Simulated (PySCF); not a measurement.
**r2SCAN/cc-pVTZ run of NaF (SMILES [F][Na])**

What is the vertical ionisation energy of NaF at r2SCAN/cc-pVTZ? Input form: a Python script.

The calculation is run with PySCF 2.14.0.

4 further runs of the same task are left out: 4 set aside as unsound or not needed. Runs told in other sessions of the task aren't counted.

**What is known from experiment.**

All values here are compiled ones from reference works and refer to the gas-phase monomer, not to the rock-salt crystal, where the Na–F distance is much longer, nor to the dimer Na₂F₂, which is also present in the vapour. They serve as general benchmarks rather than fine tests.

Structural measurements give the equilibrium Na–F distance, listed as 192.6 pm [2] and as 1.93 Å [1]; the second agrees with the first after rounding.

Vibrational spectroscopy gives a harmonic stretching wavenumber of 536 cm⁻¹ for the gas-phase molecule [7]. Another compilation has 536.1 cm⁻¹ and calls it the fundamental [2], but this too is most probably the harmonic constant. The distinction matters for a calculation, because anharmonicity places the fundamental of NaF below its harmonic wavenumber by roughly 7 cm⁻¹, far more than the last digit quoted.

Electrical measurements give the dipole moment, which is large, as expected for a strongly ionic molecule. The compiled magnitudes are 8.12 D [1] and 8.16 D [6], with a further entry of 27.22 × 10⁻³⁰ C m [2], which is equivalent to the higher of the two. The difference of 0.04 D, or about half a per cent, is probably not scatter: the lower value appears to refer to the equilibrium distance and the higher to the vibrational ground state.

Thermochemical data give the enthalpy of formation of the gas from the elements as −69.2 kcal/mol at 298.15 K [8]; this is an old compiled value. For the energy needed to break the bond, the tabulated figures are 113.9 kcal/mol [4], 114.5 kcal/mol [5] and 115 kcal/mol [3]. These three span 1.1 kcal/mol, or about one per cent of the bond energy.

Sources

[1] a printed reference work, on thermodynamic properties and molecular dipole moments tables
[2] a printed reference work, on ionic bonding in gas-phase alkali halide molecules
[3] a printed reference work, on lone pairs, electronegativity and diatomic bond energies
[4] a printed reference work, on bonding in heteronuclear diatomic molecules
[5] a printed reference work, on polar covalence and bond energies of gaseous halides
[6] a printed reference work, on bond lengths and dipole moments of small molecules
[7] a printed reference work, on vibrational frequencies versus valence and coordination number
[8] a printed reference work, on thermodynamic tables of gaseous halides and elements

The runs below aren't set against these values.

## 1. The molecule

NaF has 2 atoms, charge 0, and is taken as a singlet. SMILES: `[F][Na]`. Geometry: relaxed at PBE0-D4/def2-TZVP.

Bond lengths: F1–Na2 1.922 Å.

## 2. A single-point energy at r2SCAN/cc-pVTZ

Input file job.py:

```python
from pyscf import gto, dft

mol = gto.M(
    atom='''
F     -1.519529     0.453723    -0.798220
Na     1.575276    -0.567485     0.805968
''',
    max_memory=1860,
    charge=0,
    verbose=3,
    basis='cc-pvtz',
    unit='bohr',
)

ks = dft.RKS(mol, xc='r2scan')
ks.conv_tol = 1e-10
ks.grids.level = 5
ks.kernel()
if not ks.converged:
    ks = ks.newton().run(ks.mo_coeff, ks.mo_occ)

etot = ks.e_tot
print('E = %.10f Eh' % etot)
```

Run with:

```sh
$ OMP_NUM_THREADS=1 python job.py
```

Output:

```text
converged SCF energy = -262.146317776045
E = -262.1463177760 Eh
```

Run time: 7.2 s. Hardware: 1 thread of Arm Neoverse V1, shared host; peak memory 0.33 GiB.

## 3. The doublet cation, same level

Input file job.py:

```python
from pyscf import gto, dft

molecule = gto.M(
    atom='''
F       -0.804100       0.240100      -0.422400
Na       0.833600      -0.300300       0.426500
''',
    verbose=4,
    basis='cc-pvtz',
    spin=1,
    charge=1,
    max_memory=1860,
)

mf = dft.UKS(molecule, xc='r2scan')
mf.conv_tol = 1e-10
mf.grids.level = 5
mf.kernel()
if not mf.converged:
    mf = mf.newton().run(mf.mo_coeff, mf.mo_occ)

e_tot = mf.e_tot
print('E = %.10f Eh' % e_tot)
```

Run with:

```sh
$ OMP_NUM_THREADS=1 python job.py
```

Output:

```text
PySCF version 2.14.0

[INPUT] num. atoms = 2
[INPUT] num. electrons = 19
[INPUT] charge = 1
[INPUT] spin (= nelec alpha-beta = 2S) = 1
[INPUT] symmetry False subgroup None
[INPUT] Mole.unit = angstrom
[INPUT] Symbol           X                Y                Z      unit          X                Y                Z       unit  Magmom
[INPUT]  1 F     -0.804100000000   0.240100000000  -0.422400000000 AA   -1.519528776763   0.453723242508  -0.798220315016 Bohr   0.0
[INPUT]  2 Na     0.833600000000  -0.300300000000   0.426500000000 AA    1.575275697437  -0.567484755207   0.805968192127 Bohr   0.0

nuclear repulsion = 27.2549436184577
number of shells = 18
number of NR pGTOs = 105
number of NR cGTOs = 64
basis = cc-pvtz
ecp = {}

******** <class 'pyscf.dft.uks.UKS'> ********
method = UKS
initial guess = minao
damping factor = 0
level_shift factor = 0
DIIS = <class 'pyscf.scf.diis.CDIIS'>
diis_start_cycle = 1
diis_space = 8
diis_damp = 0
SCF conv_tol = 1e-10
SCF conv_tol_grad = None
SCF max_cycles = 50
direct_scf = True
direct_scf_tol = 1e-13
number electrons alpha = 10  beta = 9
XC library pyscf.dft.libxc version 7.0.0
    S. Lehtola, C. Steigemann, M. J.T. Oliveira, and M. A.L. Marques.,  SoftwareX 7, 1–5 (2018)
XC functionals = r2scan
    J. W. Furness, A. D. Kaplan, J. Ning, J. P. Perdew, and J. Sun.,  J. Phys. Chem. Lett. 11, 8208-8215 (2020)
    J. W. Furness, A. D. Kaplan, J. Ning, J. P. Perdew, and J. Sun.,  J. Phys. Chem. Lett. 11, 9248-9248 (2020)
    J. W. Furness, A. D. Kaplan, J. Ning, J. P. Perdew, and J. Sun.,  J. Phys. Chem. Lett. 11, 8208-8215 (2020)
    J. W. Furness, A. D. Kaplan, J. Ning, J. P. Perdew, and J. Sun.,  J. Phys. Chem. Lett. 11, 9248-9248 (2020)
radial grids:
    Treutler-Ahlrichs [JCP 102, 346 (1995); DOI:10.1063/1.469408] (M4) radial grids

becke partition: Becke, JCP 88, 2547 (1988); DOI:10.1063/1.454033
pruning grids: <function nwchem_prune>
grids dens level: 5
symmetrized grids: False
atomic radii adjust function: <function treutler_atomic_radii_adjust>
small_rho_cutoff = 0
Set gradient conv threshold to 1e-05
tot grids = 84480
init E= -261.983644672603
[... the frontier-level lines of each cycle are left out ...]



cycle= 1 E= -261.767554976277  delta_E= 0.216  |g|= 0.152  |ddm|= 0.666
cycle= 2 E= -261.773900067338  delta_E= -0.00635  |g|= 0.0338  |ddm|= 0.0919
cycle= 3 E= -261.774036169075  delta_E= -0.000136  |g|= 0.0273  |ddm|= 0.0274
cycle= 4 E= -261.774221463135  delta_E= -0.000185  |g|= 0.00383  |ddm|= 0.011
cycle= 5 E= -261.774225971445  delta_E= -4.51e-06  |g|= 0.000494  |ddm|= 0.00265
cycle= 6 E= -261.77422610026  delta_E= -1.29e-07  |g|= 8.42e-05  |ddm|= 0.000431
cycle= 7 E= -261.77422610739  delta_E= -7.13e-09  |g|= 3.12e-05  |ddm|= 0.000116
cycle= 8 E= -261.774226109468  delta_E= -2.08e-09  |g|= 2.82e-05  |ddm|= 6.43e-05
cycle= 9 E= -261.77422611422  delta_E= -4.75e-09  |g|= 2.52e-05  |ddm|= 0.000161
cycle= 10 E= -261.774226130559  delta_E= -1.63e-08  |g|= 1.52e-05  |ddm|= 0.000844
cycle= 11 E= -261.774226131642  delta_E= -1.08e-09  |g|= 1.52e-05  |ddm|= 7.06e-05
cycle= 12 E= -261.774226131839  delta_E= -1.97e-10  |g|= 1.52e-05  |ddm|= 1.15e-05
cycle= 13 E= -261.774226131828  delta_E= 1.06e-11  |g|= 1.52e-05  |ddm|= 6.05e-07
cycle= 14 E= -261.774226130035  delta_E= 1.79e-09  |g|= 1.51e-05  |ddm|= 0.000105
cycle= 15 E= -261.774226125261  delta_E= 4.77e-09  |g|= 1.49e-05  |ddm|= 0.000283
cycle= 16 E= -261.77422600198  delta_E= 1.23e-07  |g|= 9.98e-05  |ddm|= 0.0131
cycle= 17 E= -261.774226001782  delta_E= 1.98e-10  |g|= 0.000102  |ddm|= 8.22e-05
cycle= 18 E= -261.77422600367  delta_E= -1.89e-09  |g|= 8.52e-05  |ddm|= 0.000739
cycle= 19 E= -261.774226001924  delta_E= 1.75e-09  |g|= 8.62e-05  |ddm|= 0.00137
cycle= 20 E= -261.774226000352  delta_E= 1.57e-09  |g|= 0.00014  |ddm|= 0.00164
cycle= 21 E= -261.774226005472  delta_E= -5.12e-09  |g|= 1.79e-05  |ddm|= 0.0032
cycle= 22 E= -261.7742260035  delta_E= 1.97e-09  |g|= 2.1e-05  |ddm|= 0.00142
cycle= 23 E= -261.774226003494  delta_E= 6.25e-12  |g|= 6.64e-06  |ddm|= 0.000205
Extra cycle  E= -261.774226003502  delta_E= -7.73e-12  |g|= 1.46e-06  |ddm|= 1.93e-06
converged SCF energy = -261.774226003502  <S^2> = 0.75224011  2S+1 = 2.0022389
E = -261.7742260035 Eh
```

It took 26 s on 1 thread of Arm Neoverse V1, shared host; peak memory 0.34 GiB.

## 4. What came out

At r2SCAN/cc-pVTZ:

| quantity | value |
| --- | --- |
| singlet NaF: total energy | -262.14632 Eh |
| singlet NaF: dipole moment | 7.91 D |
| singlet NaF: HOMO energy | -5.12 eV |
| singlet NaF: LUMO energy | -1.28 eV |
| singlet NaF: HOMO–LUMO gap | 3.85 eV |
| doublet cation: total energy | -261.77423 Eh |
| doublet cation: HOMO energy (highest over α and β) | -17.87 eV |
| doublet cation: LUMO energy (lowest over α and β) | -15.21 eV |
| doublet cation: ⟨S²⟩ | 0.752 |
| vertical ionisation energy (to the doublet cation) | 10.125 eV |

Removing an electron at fixed nuclei costs 10.13 eV (977 kJ/mol). The negative HOMO energy of the first species, 5.12 eV, lies 5.00 eV below that difference.
